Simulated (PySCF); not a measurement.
**HBr (hydrogen bromide) at CISD/SBKJC (core potential)**

Aim: the energy change on altering one bond length of HBr (hydrogen bromide) at CISD/SBKJC (core potential), from 2 runs. The job is set up through a Python script.

The results are computed with PySCF 2.14.0.

12 further runs of the same task are left out: 3 that didn't finish, 9 set aside as unsound or not needed.

**Experimental background.**

Compiled equilibrium bond lengths of gaseous HBr are 0.1414 nm from spectroscopy [12] and 1.4145 Å from microwave spectroscopy [14]; a bond length of 1.41 Å is also tabulated [13]. Rotational constants were obtained from infrared line positions of the gas in an absorption cell, with a grating spectrometer that fully separated the lines of the two bromine isotopes [8]. For H⁷⁹Br, B₀ is 8.3516 ± 0.0001 cm⁻¹ and B₁ is 8.1190 ± 0.0001 cm⁻¹; for H⁸¹Br they are 8.3490 ± 0.0002 and 8.1165 ± 0.0002 cm⁻¹ [8]. The derived equilibrium constant of H⁷⁹Br, Bₑ = 8.4678 ± 0.0001 cm⁻¹ [8], is the one that corresponds to a calculated minimum-energy geometry. A compiled B of 8.46 cm⁻¹ [7] lies close to this equilibrium constant and well above B₀. The same infrared study places the fundamental of H⁷⁹Br at 2558.939 ± 0.001 cm⁻¹, and the first overtone at 5027.378 cm⁻¹ for H⁷⁹Br and 5026.636 cm⁻¹ for H⁸¹Br [8]. It also quotes a third overtone of H⁷⁹Br at 9694.495 cm⁻¹ from earlier photographic work [8]. Anharmonic analysis of the band centres gives a harmonic frequency ωₑ of 2649.855 cm⁻¹ for H⁷⁹Br [8]. Anharmonicity thus lowers the fundamental by about 91 cm⁻¹, and a harmonic calculation belongs beside ωₑ. Of the compiled stretching frequencies, 2558 cm⁻¹ for the vapour [18] matches the fundamental and 2650 cm⁻¹ [12] the harmonic value.

The compiled dissociation energies are 87.5 kcal/mol at 298 K [1], 87 kcal/mol [3] and 362 kJ/mol [2], which agree to within about 4 kJ/mol. A static well depth computed without spin-orbit coupling lies higher than the dissociation energy at absolute zero for two reasons: the zero-point energy of the molecule takes away about 16 kJ/mol, and the spin-orbit stabilisation of the free bromine atom about 15 kJ/mol more. At 298 K, thermal enthalpy restores about 4 kJ/mol. The enthalpy of formation of the gas from the elements is compiled as −36.2 kJ/mol [4, 5] and as −8.66 kcal/mol [6], the same value in different units; at 298 K the reference state of bromine is the liquid, so a calculation that starts from gaseous Br₂ must also include its vaporisation. The permanent dipole moment is compiled as 2.74 × 10⁻³⁰ C m [9], 0.82 D [10] and 0.827 D [11], which agree to about one per cent. Mean polarisability volumes are 3.49 Å³ from molar refraction [16], 3.58 × 10⁻²⁴ cm³ in an older compilation [15] and 3.61 × 10⁻²⁴ cm³ [17]; 1 Å³ equals 10⁻²⁴ cm³, so these values span 0.12 Å³. For the deuterated molecule DBr, the magnitude of the ⁷⁹Br nuclear quadrupole coupling is compiled as 533 MHz [19]. Comparison with a computed electric field gradient also requires the quadrupole moment of the ⁷⁹Br nucleus.

Sources

[1] a printed reference work, on bond dissociation energies of gaseous molecules
[2] a printed reference work, on chemical bonds, bond energies and intermolecular forces
[3] a printed reference work, on electronegativity, bond polarity and oxidation numbers
[4] a printed reference work, on thermochemical and physical properties of inorganic compounds
[5] a printed reference work, on standard thermodynamic data of elements and compounds
[6] a printed reference work, on heats and free energies of formation of compounds
[7] a printed reference work, on rotational energy levels and spectroscopy of linear molecules
[8] "Infrared Spectrum of Hydrobromic Aid" (1960, doi:10.6028/jres.064A.039)
[9] a printed reference work, on preparation and properties of halogens and hydrogen halides
[10] a printed reference work, on bond lengths and dipole moments of small molecules
[11] a printed reference work, on permittivity and dipole moments of gases
[12] a printed reference work, on molecular spectroscopy data for small molecules
[13] a printed reference work, on bond energies and bond lengths of simple molecules
[14] a printed reference work, on bond lengths and angles of gas-phase inorganic molecules
[15] a printed reference work, on heats of formation and intermolecular forces of molecules
[16] a printed reference work, on dipole moments and polarizabilities of small molecules
[17] a printed reference work, on molecular dipole moments, polarizabilities and electron affinities
[18] a printed reference work, on XH stretching frequencies of simple hydrides
[19] a printed reference work, on nuclear quadrupole coupling in diatomic halides

This is context; the session makes no direct comparison.

## Step 1: Starting point

HBr: 2 atoms, total charge 0, spin state singlet. As SMILES, `Br`. The coordinates come from a PBE0-D4/def2-TZVP relaxation.

Bond lengths: Br1–H2 1.420 Å.

## Step 2: A single-point energy at CISD/SBKJC (core potential)

input.py

```python
from pyscf import gto, scf, ci

mol = gto.M(
    atom='''
Br    -0.603220     0.217960    -0.305050
H      0.603220    -0.217960     0.305050
''',
    verbose=4,
    charge=0,
    ecp={'Br': 'sbkjc'},
    basis='sbkjc',
    max_memory=1860,
)

mf = scf.RHF(mol)
mf.conv_tol = 1e-10
mf.kernel()
if not mf.converged:
    mf = mf.newton().run(mf.mo_coeff, mf.mo_occ)

cisd = ci.CISD(mf)
cisd.kernel()
energy = cisd.e_tot
print('Final energy', energy)
```

Run with:

```sh
$ OMP_NUM_THREADS=1 python input.py
```

The program printed:

```text
PySCF version 2.14.0

[INPUT] num. atoms = 2
[INPUT] num. electrons = 8
[INPUT] charge = 0
[INPUT] spin (= nelec alpha-beta = 2S) = 0
[INPUT] symmetry False subgroup None
[INPUT] Mole.unit = angstrom
[INPUT] Symbol           X                Y                Z      unit          X                Y                Z       unit  Magmom
[INPUT]  1 Br    -0.603220000000   0.217960000000  -0.305050000000 AA   -1.139920592860   0.411884706110  -0.576460954299 Bohr   0.0
[INPUT]  2 H      0.603220000000  -0.217960000000   0.305050000000 AA    1.139920592860  -0.411884706110   0.576460954299 Bohr   0.0

nuclear repulsion = 2.60775000272955
number of shells = 6
number of NR pGTOs = 23
number of NR cGTOs = 10
basis = sbkjc
ecp = {'Br': 'sbkjc'}

******** <class 'pyscf.scf.hf.RHF'> ********
method = RHF
initial guess = minao
damping factor = 0
level_shift factor = 0
DIIS = <class 'pyscf.scf.diis.CDIIS'>
diis_start_cycle = 1
diis_space = 8
diis_damp = 0
SCF conv_tol = 1e-10
SCF conv_tol_grad = None
SCF max_cycles = 50
direct_scf = True
direct_scf_tol = 1e-13
Set gradient conv threshold to 1e-05
Initial guess from minao.
init E= -13.2910326444046
  HOMO = -0.265919524932492  LUMO = 0.178940659822129  gap/eV = 12.10526
cycle= 1 E= -13.696530290609  delta_E= -0.405  |g|= 0.124  |ddm|= 1.82
  HOMO = -0.432291489097708  LUMO = 0.141489057664508  gap/eV = 15.61336
cycle= 2 E= -13.7051364053678  delta_E= -0.00861  |g|= 0.0158  |ddm|= 0.254
  HOMO = -0.436523013064133  LUMO = 0.155694215985327  gap/eV = 16.11505
cycle= 3 E= -13.7053057416035  delta_E= -0.000169  |g|= 0.00311  |ddm|= 0.0498
  HOMO = -0.434202015841797  LUMO = 0.157599538771137  gap/eV = 16.10374
cycle= 4 E= -13.7053121718975  delta_E= -6.43e-06  |g|= 0.000685  |ddm|= 0.00931
  HOMO = -0.434616473249188  LUMO = 0.15755207013549  gap/eV = 16.11373
cycle= 5 E= -13.7053124551919  delta_E= -2.83e-07  |g|= 6.34e-05  |ddm|= 0.00193
  HOMO = -0.43461334265102  LUMO = 0.157568184597316  gap/eV = 16.11408
cycle= 6 E= -13.7053124580958  delta_E= -2.9e-09  |g|= 5.67e-06  |ddm|= 0.000193
  HOMO = -0.434613425459384  LUMO = 0.157566106384662  gap/eV = 16.11403
cycle= 7 E= -13.7053124581191  delta_E= -2.33e-11  |g|= 3.04e-07  |ddm|= 1.97e-05
  HOMO = -0.434613326061282  LUMO = 0.157566424903525  gap/eV = 16.11403
Extra cycle  E= -13.7053124581192  delta_E= -5.33e-14  |g|= 5.62e-08  |ddm|= 6.25e-07
converged SCF energy = -13.7053124581192

******** <class 'pyscf.ci.cisd.RCISD'> ********
CISD nocc = 4, nmo = 10
max_cycle = 50
direct = 0
conv_tol = 1e-09
max_cycle = 50
max_space = 12
lindep = 0
nroots = 1
Init t2, MP2 energy = -0.0319097620223659
RCISD converged
E(RCISD) = -13.7456989558158  E_corr = -0.04038649769660729
Final energy -13.7456989558158
```

Run time: 0.62 s. Hardware: 1 thread of Arm Neoverse V1, shared host; peak memory 0.12 GiB.

## Step 3: The distorted shape at the same level

job.py

```python
from pyscf import gto, scf, ci

system = gto.M(
    atom=[
    ('Br', (-2.050912, 0.741051, -1.037152)),
    ('H', (0.603220, -0.217960, 0.305050)),
],
    spin=0,
    max_memory=1860,
    ecp={'Br': 'sbkjc'},
    verbose=3,
    basis='sbkjc',
)

mf = scf.RHF(system)
mf.conv_tol = 1e-10
mf.kernel()
if not mf.converged:
    mf = mf.newton().run(mf.mo_coeff, mf.mo_occ)

cisd = ci.CISD(mf)
cisd.kernel()
e_tot = cisd.e_tot
print('Final energy', e_tot)
```

Run with:

```sh
$ OMP_NUM_THREADS=1 python job.py
```

The program printed:

```text
converged SCF energy = -13.4997749588712
E(RCISD) = -13.63563925270558  E_corr = -0.1358642938343531
Final energy -13.635639252705577
```

It took 0.72 s on 1 thread of Arm Neoverse V1, shared host; peak memory 0.12 GiB.

## Step 4: Summary of results

Level: CISD/SBKJC (core potential).

| quantity | value |
| --- | --- |
| first shape: total energy | -13.74570 Eh |
| first shape: dipole moment (Hartree–Fock density) | 1.52 D |
| first shape: HOMO energy (Hartree–Fock orbitals) | -11.83 eV |
| first shape: LUMO energy (Hartree–Fock orbitals) | 4.29 eV |
| first shape: HOMO–LUMO gap (Hartree–Fock orbitals) | 16.11 eV |
| first shape: correlation energy | -40.4 mEh |
| distorted shape: total energy | -13.63564 Eh |
| distorted shape: dipole moment (Hartree–Fock density) | 3.36 D |
| distorted shape: HOMO energy (Hartree–Fock orbitals) | -10.16 eV |
| distorted shape: LUMO energy (Hartree–Fock orbitals) | -3.88 eV |
| distorted shape: HOMO–LUMO gap (Hartree–Fock orbitals) | 6.28 eV |
| distorted shape: correlation energy | -135.9 mEh |
| energy change with the Br1–H2 bond stretched from 1.420 to 3.125 Å | 2.995 eV |

**Reading.** One bond (distorted shape) is far stretched, which a spin-restricted single reference describes badly; a broken-symmetry solution may lie lower. With the Br1–H2 bond stretched from 1.420 to 3.125 Å the energy rises by 2.99 eV (289 kJ/mol). The first shape isn't relaxed at this level, so the change isn't measured from a minimum. A restricted reference can't describe the breaking bond well at this length.
